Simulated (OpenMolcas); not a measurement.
# A workflow on triplet LiH

Aim: a series of 9 runs (ROHF/6-31G**, CASSCF(2,5)/6-31G**, CASPT2(2,5)/6-31G**, CASPT2[IPEA 0](2,5)/6-31G**, SC-NEVPT2(2,5)/6-31G**, PC-NEVPT2(2,5)/6-31G**, MC-PDFT[tPBE](2,5)/6-31G**, MRCI(2,5)/6-31G**, and more) of triplet LiH. 

The results are computed with OpenMolcas 26.06.

**What is known from experiment.**

Lithium hydride, LiH, free molecule: measured properties

For the X ¹Σ⁺ ground state, reference works give an equilibrium bond length of 1.596 Å [7], with 1.59535 Å [9] and 1.60 Å [10] as further compiled values. The harmonic wavenumber ω_e is 1405.6 cm⁻¹ [7] or 1405.7 cm⁻¹ [6], and the rotational constant B_e is 7.514 cm⁻¹ [7]. Taken with the bond length, this B_e fits ⁷LiH. A rotational constant given simply as B, 7.51 cm⁻¹ [8], matches B_e and not the slightly smaller constant of the vibrational ground level.

The compiled dipole moments are 5.884 D [11], 5.88 D [10] and −5.882 D [12]. The last follows a convention in which a positive sign would put the negative charge on lithium [12], so its minus sign means Li⁺H⁻.

Three lines of the A ¹Σ⁺ – X ¹Σ⁺ system of ⁷LiH were measured by laser-induced fluorescence in a cold supersonic beam, with lithium supplied by laser ablation [5]. From v″ = 0 to v′ = 3, R(0) lies at 805798.1 GHz and R(1) at 805702.4 GHz; from v″ = 1 to v′ = 6, R(0) lies at 797837.6 GHz [5]. The wavemeter's absolute accuracy was ±0.6 GHz, and the frequencies agree with earlier tabulated ones or, for untabulated lines, with values from Dunham coefficients [5]. Each is a transition between single rovibrational levels, to be compared with a calculated level difference and not with a vertical excitation energy.

The compiled energy for dissociation into gaseous atoms is 56 kcal/mol at 0 K [3], and the bond enthalpy at 298 K is 56.91 ± 0.01 kcal/mol [1]. The zero-point energy, about 2 kcal/mol, has to be added to the 0 K value before it is compared with a calculated well depth. The standard enthalpy of formation of the gas is 139.2 kJ/mol [15], which is consistent with the 298 K bond enthalpy.

The compiled electron affinity is 0.342 ± 0.012 eV [4]. Two further compiled values belong to the deuterated molecule, LiD: a first ionization energy of 7.7 ± 0.1 eV [13], and a quadrupole coupling eqQ at the deuteron of 0.033 ± 0.001 MHz, from molecular beam resonance [14]. The isotope shift of the ionization energy is well below the quoted uncertainty.

One compiled dissociation energy, 2.43 eV, is labelled as a room-temperature value [2]. The label is doubtful, since the figure matches the 0 K energy and falls below the 298 K enthalpy.

Sources

[1] a printed reference work, on ionic radii and diatomic bond strengths tables
[2] a printed reference work, on covalent bonding in s-state diatomic molecules
[3] a printed reference work, on heats of formation and dissociation energies
[4] a printed reference work, on electron affinities of molecules and radicals
[5] "A supersonic beam of cold lithium hydride molecules" (2006, arXiv:physics/0612163)
[6] a printed reference work, on ab initio calculations of small molecule properties
[7] a printed reference work, on spectroscopic constants of diatomic molecules
[8] a printed reference work, on rotational energy levels and spectroscopy of linear molecules
[9] a printed reference work, on spectroscopic constants of diatomic molecules
[10] a printed reference work, on bond lengths and dipole moments of small molecules
[11] a printed reference work, on electric dipole moments of small molecules
[12] a printed reference work, on semiempirical orbital calculations compared with observed diatomic molecules
[13] a printed reference work, on gas-phase ionization energies and ion formation enthalpies
[14] a printed reference work, on hyperfine interactions from molecular beam resonance spectroscopy
[15] a printed reference work, on thermodynamic formation data for lead, lithium, magnesium compounds

This is context; the session makes no direct comparison.

## Step 1: Starting point

LiH: 2 atoms, total charge 0, spin state triplet. As SMILES of the parent species, `[LiH]`. The bond length is the one measured for the parent species. That shape belongs to the parent species and isn't relaxed for this state.

Bond lengths: Li1–H2 1.596 Å.

## Step 2: A single-point energy at ROHF/6-31G(d,p) (spherical functions) (run 1)

Input file step1.inp:

```
>>> EXPORT MOLCAS_PRINT=2
&GATEWAY
BasLib = $CurrDir
Coord
2
angstrom
Li       0.000000       0.000000       0.000000
H        0.000000       0.000000       1.595700
Basis = 6-31Gss
Group = NoSym
&SEWARD
&SCF
UHF
Spin = 3
PrOrbitals = 1 1
&RASSCF
FileOrb = $Project.UnaOrb
Spin = 3
Nactel = 2 0 0
Inactive = 1
Ras2 = 2
OutOrbitals = Canonical
OrbListing = Nothing
```

The basis set 6-31G** is read from a file made from the Basis Set Exchange's data (not shown).

Command:

```console
$ export MOLCAS_MEM=1860
$ pymolcas step1.inp > step1.log
```

The program printed:

```text
--- Start Module: gateway ---
[...]
--- Stop Module: gateway /rc=_RC_ALL_IS_WELL_ ---
[...]
      Basis functions           19
[...]
--- Start Module: scf ---
[...]
       Convergence after  12 Iterations
[...]
::    Total SCF energy                                 -7.8960114888
[...]
      Total spin, S                                     1.0000014995
[...]
--- Stop Module: scf /rc=_RC_ALL_IS_WELL_ ---
--- Start Module: rasscf ---
[...]
      Number of active orbitals                  2
[...]
      Spin quantum number                      1.0
[...]
      Active orbitals                            2
[...]
      Number of CSFs                             1
[...]
      Number of root(s) required                 1
[...]
      Convergence after  4 iterations
[...]
      printout of CI-coefficients larger than  0.05 for root  1
      energy=      -7.896005
      conf/sym  11     Coeff  Weight
             1  uu   1.00000 1.00000
      Natural orbitals and occupation numbers for root  1
      sym 1:   1.000000   1.000000
      ************************************************************************************************************************
      *                                                    Final results                                                     *
[...]
::    RASSCF root number  1 Total energy:     -7.89600521
[...]
      Total electronic charge=    4.000000
      Total            charge=   -0.000000
[...]
      Dipole Moment (debye):
      Origin of the operator (angstrom)=    0.0000    0.0000    0.2004
                   X= -2.0961E-16               Y=  3.1617E-17               Z=  4.3993E+00           Total=  4.3993E+00
      Quadrupole Moment (debye*angstrom):
[...]
--- Stop Module: rasscf /rc=_RC_ALL_IS_WELL_ ---
[...]
```

It took 1.4 s on 1 thread of Intel Xeon 6975P-C (Granite Rapids), shared host; peak memory 0.37 GiB.

## Step 3: The energy at CASSCF(2,5)/6-31G(d,p) (spherical functions) (run 2)

Input file step2.inp:

```
* HLi CASSCF
&GATEWAY
BasLib=$CurrDir
Coord
2
angstrom
Li       0.000000       0.000000       0.000000
H        0.000000       0.000000       1.595700
Basis=6-31Gss
Group=NoSym
&SEWARD
&RASSCF
FileOrb=$CurrDir/step1.RasOrb
Spin=3
Nactel=2 0 0
Inactive=1
Ras2=5
OrbListing=Nothing
```

The basis set 6-31G** is read from a file made from the Basis Set Exchange's data (not shown).

Command:

```console
$ export MOLCAS_MEM=1860
$ pymolcas step2.inp > step2.log
```

The program printed:

```text
--- Start Module: gateway ---
[...]
--- Stop Module: gateway /rc=_RC_ALL_IS_WELL_ ---
--- Start Module: seward ---
[...]
      Basis functions           19
--- Stop Module: seward /rc=_RC_ALL_IS_WELL_ ---
--- Start Module: rasscf ---
[...]
      Number of active orbitals                  5
[...]
      Spin quantum number                      1.0
[...]
      Active orbitals                            5
[...]
      Number of CSFs                            10
[...]
      Number of root(s) required                 1
[...]
      Convergence after  4 iterations
[...]
      printout of CI-coefficients larger than  0.05 for root  1
      energy=      -7.896005
      conf/sym  11111     Coeff  Weight
             1  uu000   1.00000 1.00000
      Natural orbitals and occupation numbers for root  1
      sym 1:   1.000000   1.000000   0.000000   0.000000   0.000000
      ************************************************************************************************************************
      *                                                    Final results                                                     *
[...]
::    RASSCF root number  1 Total energy:     -7.89600521
[...]
      Total electronic charge=    4.000000
      Total            charge=   -0.000000
[...]
      Dipole Moment (debye):
      Origin of the operator (angstrom)=    0.0000    0.0000    0.2004
                   X= -2.0961E-16               Y=  1.8391E-14               Z=  4.3994E+00           Total=  4.3994E+00
      Quadrupole Moment (debye*angstrom):
[...]
--- Stop Module: rasscf /rc=_RC_ALL_IS_WELL_ ---
[...]
```

It took 1 s on 1 thread of Intel Xeon 6975P-C (Granite Rapids), shared host; peak memory 0.37 GiB.

Runs 3 to 4 aren't shown in full; the table further down has their settings and results.

## Step 4: The energy at SC-NEVPT2(2,5)/6-31G(d,p) (spherical functions) (run 5)

Input file step5.input:

```
&GATEWAY
  BasLib = $CurrDir
  Coord
  2
  angstrom
  Li       0.000000       0.000000       0.000000
  H        0.000000       0.000000       1.595700
  Basis = 6-31Gss
  Group = NoSym

&SEWARD

&RASSCF
  FileOrb = $CurrDir/step2.RasOrb
  Spin = 3
  Nactel = 2 0 0
  Inactive = 1
  Ras2 = 5
  OrbListing = Nothing

&CASPT2
  SC-NEVPT2
  Frozen = 0
```

The basis set 6-31G** is read from a file made from the Basis Set Exchange's data (not shown).

Command:

```console
$ export MOLCAS_MEM=1860
$ pymolcas step5.input > step5.log
```

The program printed:

```text
--- Start Module: gateway ---
[...]
--- Stop Module: gateway /rc=_RC_ALL_IS_WELL_ ---
[...]
      Basis functions           19
[...]
--- Start Module: rasscf ---
[...]
      Number of active orbitals                  5
[...]
      Spin quantum number                      1.0
[...]
      Active orbitals                            5
[...]
      Number of CSFs                            10
[...]
      Number of root(s) required                 1
[...]
      Convergence after  4 iterations
[...]
      printout of CI-coefficients larger than  0.05 for root  1
      energy=      -7.896005
      conf/sym  11111     Coeff  Weight
             1  uu000   1.00000 1.00000
      Natural orbitals and occupation numbers for root  1
      sym 1:   1.000000   1.000000   0.000000   0.000000   0.000000
      ************************************************************************************************************************
      *                                                    Final results                                                     *
[...]
::    RASSCF root number  1 Total energy:     -7.89600521
[...]
      Total electronic charge=    4.000000
      Total            charge=   -0.000000
[...]
      Dipole Moment (debye):
      Origin of the operator (angstrom)=    0.0000    0.0000    0.2004
                   X= -2.0962E-16               Y= -2.6850E-13               Z=  4.3994E+00           Total=  4.3994E+00
      Quadrupole Moment (debye*angstrom):
[...]
--- Stop Module: rasscf /rc=_RC_ALL_IS_WELL_ ---
--- Start Module: caspt2 ---
[...]
      E2 (Variational):          -0.0007629817
[...]
      E2 (Variational):          -0.0007623297
      Total energy:              -7.8967675383
[...]
      Reference weight:           0.99967
[...]
::    SC-NEVPT2 Root  1     Total energy:     -7.89676754
[...]
--- Stop Module: caspt2 /rc=_RC_ALL_IS_WELL_ ---
[...]
```

Run time: 1.2 s. Hardware: 1 thread of Intel Xeon 6975P-C (Granite Rapids), shared host; peak memory 0.37 GiB.

Runs 6 to 8 aren't shown in full; the table further down has their settings and results.

## Step 5: The energy at MRACPF(2,5)/6-31G(d,p) (spherical functions) (run 9)

Input file step9.input:

```
* HLi MR-ACPF
>>> EXPORT MOLCAS_PRINT=2

&GATEWAY
  BasLib = $CurrDir
  Coord
  2
  angstrom
  Li       0.000000       0.000000       0.000000
  H        0.000000       0.000000       1.595700
  Basis = 6-31Gss
  Group = NoSym

&SEWARD

&RASSCF
  FileOrb = $CurrDir/step2.RasOrb
  Spin = 3
  Nactel = 2 0 0
  Inactive = 1
  Ras2 = 5
  OrbListing = Nothing

&MOTRA
  LumOrb
  Frozen = 0

&GUGA
  Electrons = 4
  Spin = 3
  Inactive = 1
  Active = 5
  CIAll = 1

&MRCI
  ACPF
```

The basis set 6-31G** is read from a file made from the Basis Set Exchange's data (not shown).

Command:

```console
$ export MOLCAS_MEM=1860
$ pymolcas step9.input > step9.log
```

The program printed:

```text
--- Start Module: gateway ---
[...]
--- Stop Module: gateway /rc=_RC_ALL_IS_WELL_ ---
[...]
      Basis functions           19
[...]
      Number of active orbitals                  5
[...]
      Spin quantum number                      1.0
[...]
      Active orbitals                            5
[...]
      Number of CSFs                            10
[...]
      Number of root(s) required                 1
[...]
      Convergence after  4 iterations
[...]
      printout of CI-coefficients larger than  0.05 for root  1
      energy=      -7.896005
      conf/sym  11111     Coeff  Weight
             1  uu000   1.00000 1.00000
      Natural orbitals and occupation numbers for root  1
      sym 1:   1.000000   1.000000   0.000000   0.000000   0.000000
      ************************************************************************************************************************
      *                                                    Final results                                                     *
[...]
::    RASSCF root number  1 Total energy:     -7.89600521
[...]
      Dipole Moment (debye):
      Origin of the operator (angstrom)=    0.0000    0.0000    0.2004
                   X= -2.0962E-16               Y= -2.6850E-13               Z=  4.3994E+00           Total=  4.3994E+00
      Quadrupole Moment (debye*angstrom):
[...]
--- Start Module: guga ---
[...]
--- Stop Module: guga /rc=_RC_ALL_IS_WELL_ ---
--- Start Module: mrci ---
[...]
       USE THE DEFAULT ACPF G-VALUE GFAC=  0.50000000000000000
[...]
    MR ACPF CALCULATION.
[...]
            REFERENCE CI ENERGY:    -7.89600521
[...]
        ACPF CORRELATION ENERGY:    -0.00101549
                    ACPF ENERGY:    -7.89702070
[...]
      Total electronic charge=    4.000000
      Total            charge=    0.000000
[...]
  ACPF State   1     Total energy:     -7.89702070
[...]
```

Run time: 1.2 s. Hardware: 1 thread of Intel Xeon 6975P-C (Granite Rapids), shared host; peak memory 0.37 GiB.

## Step 6: The series

| run | level | active rule | inactive | energy (Eh) | dipole moment (D) of the reference | wall time |
| --- | --- | --- | --- | --- | --- | --- |
| 1 | ROHF/6-31G** (spherical functions) | – | – | -7.896005 | 4.40 | 1.4 s |
| 2 | CASSCF(2,5)/6-31G** (spherical functions) | full valence | 1 | -7.896005 | 4.40 | 1 s |
| 3 | CASPT2(2,5)/6-31G** (spherical functions) | full valence | 1 | -7.896878 | 4.40 | 1.1 s |
| 4 | CASPT2[IPEA 0](2,5)/6-31G** (spherical functions) | full valence | 1 | -7.896924 | 4.40 | 1.3 s |
| 5 | SC-NEVPT2(2,5)/6-31G** (spherical functions) | full valence | 1 | -7.896768 | 4.40 | 1.2 s |
| 6 | PC-NEVPT2(2,5)/6-31G** (spherical functions) | full valence | 1 | -7.896768 | 4.40 | 1.1 s |
| 7 | MC-PDFT[tPBE](2,5)/6-31G** (spherical functions) | full valence | 1 | -7.926037 | 4.40 | 1.3 s |
| 8 | MRCI(2,5)/6-31G** (spherical functions) | full valence | 1 | -7.897020 | 4.40 | 1.2 s |
| 9 | MRACPF(2,5)/6-31G** (spherical functions) | full valence | 1 | -7.897021 | 4.40 | 1.2 s |

## Step 7: Summary of results

```
                                                  quantity        value
                  run 9, MRACPF(2,5)/6-31G**: total energy  -7.89702 Eh
run 9, MRACPF(2,5)/6-31G**: dipole moment (CASSCF density)       4.40 D
```

In words: Active-space methods hold only the correlation inside their space unless a perturbation or CI step follows. All runs together took 11 s, the longest 1.4 s.
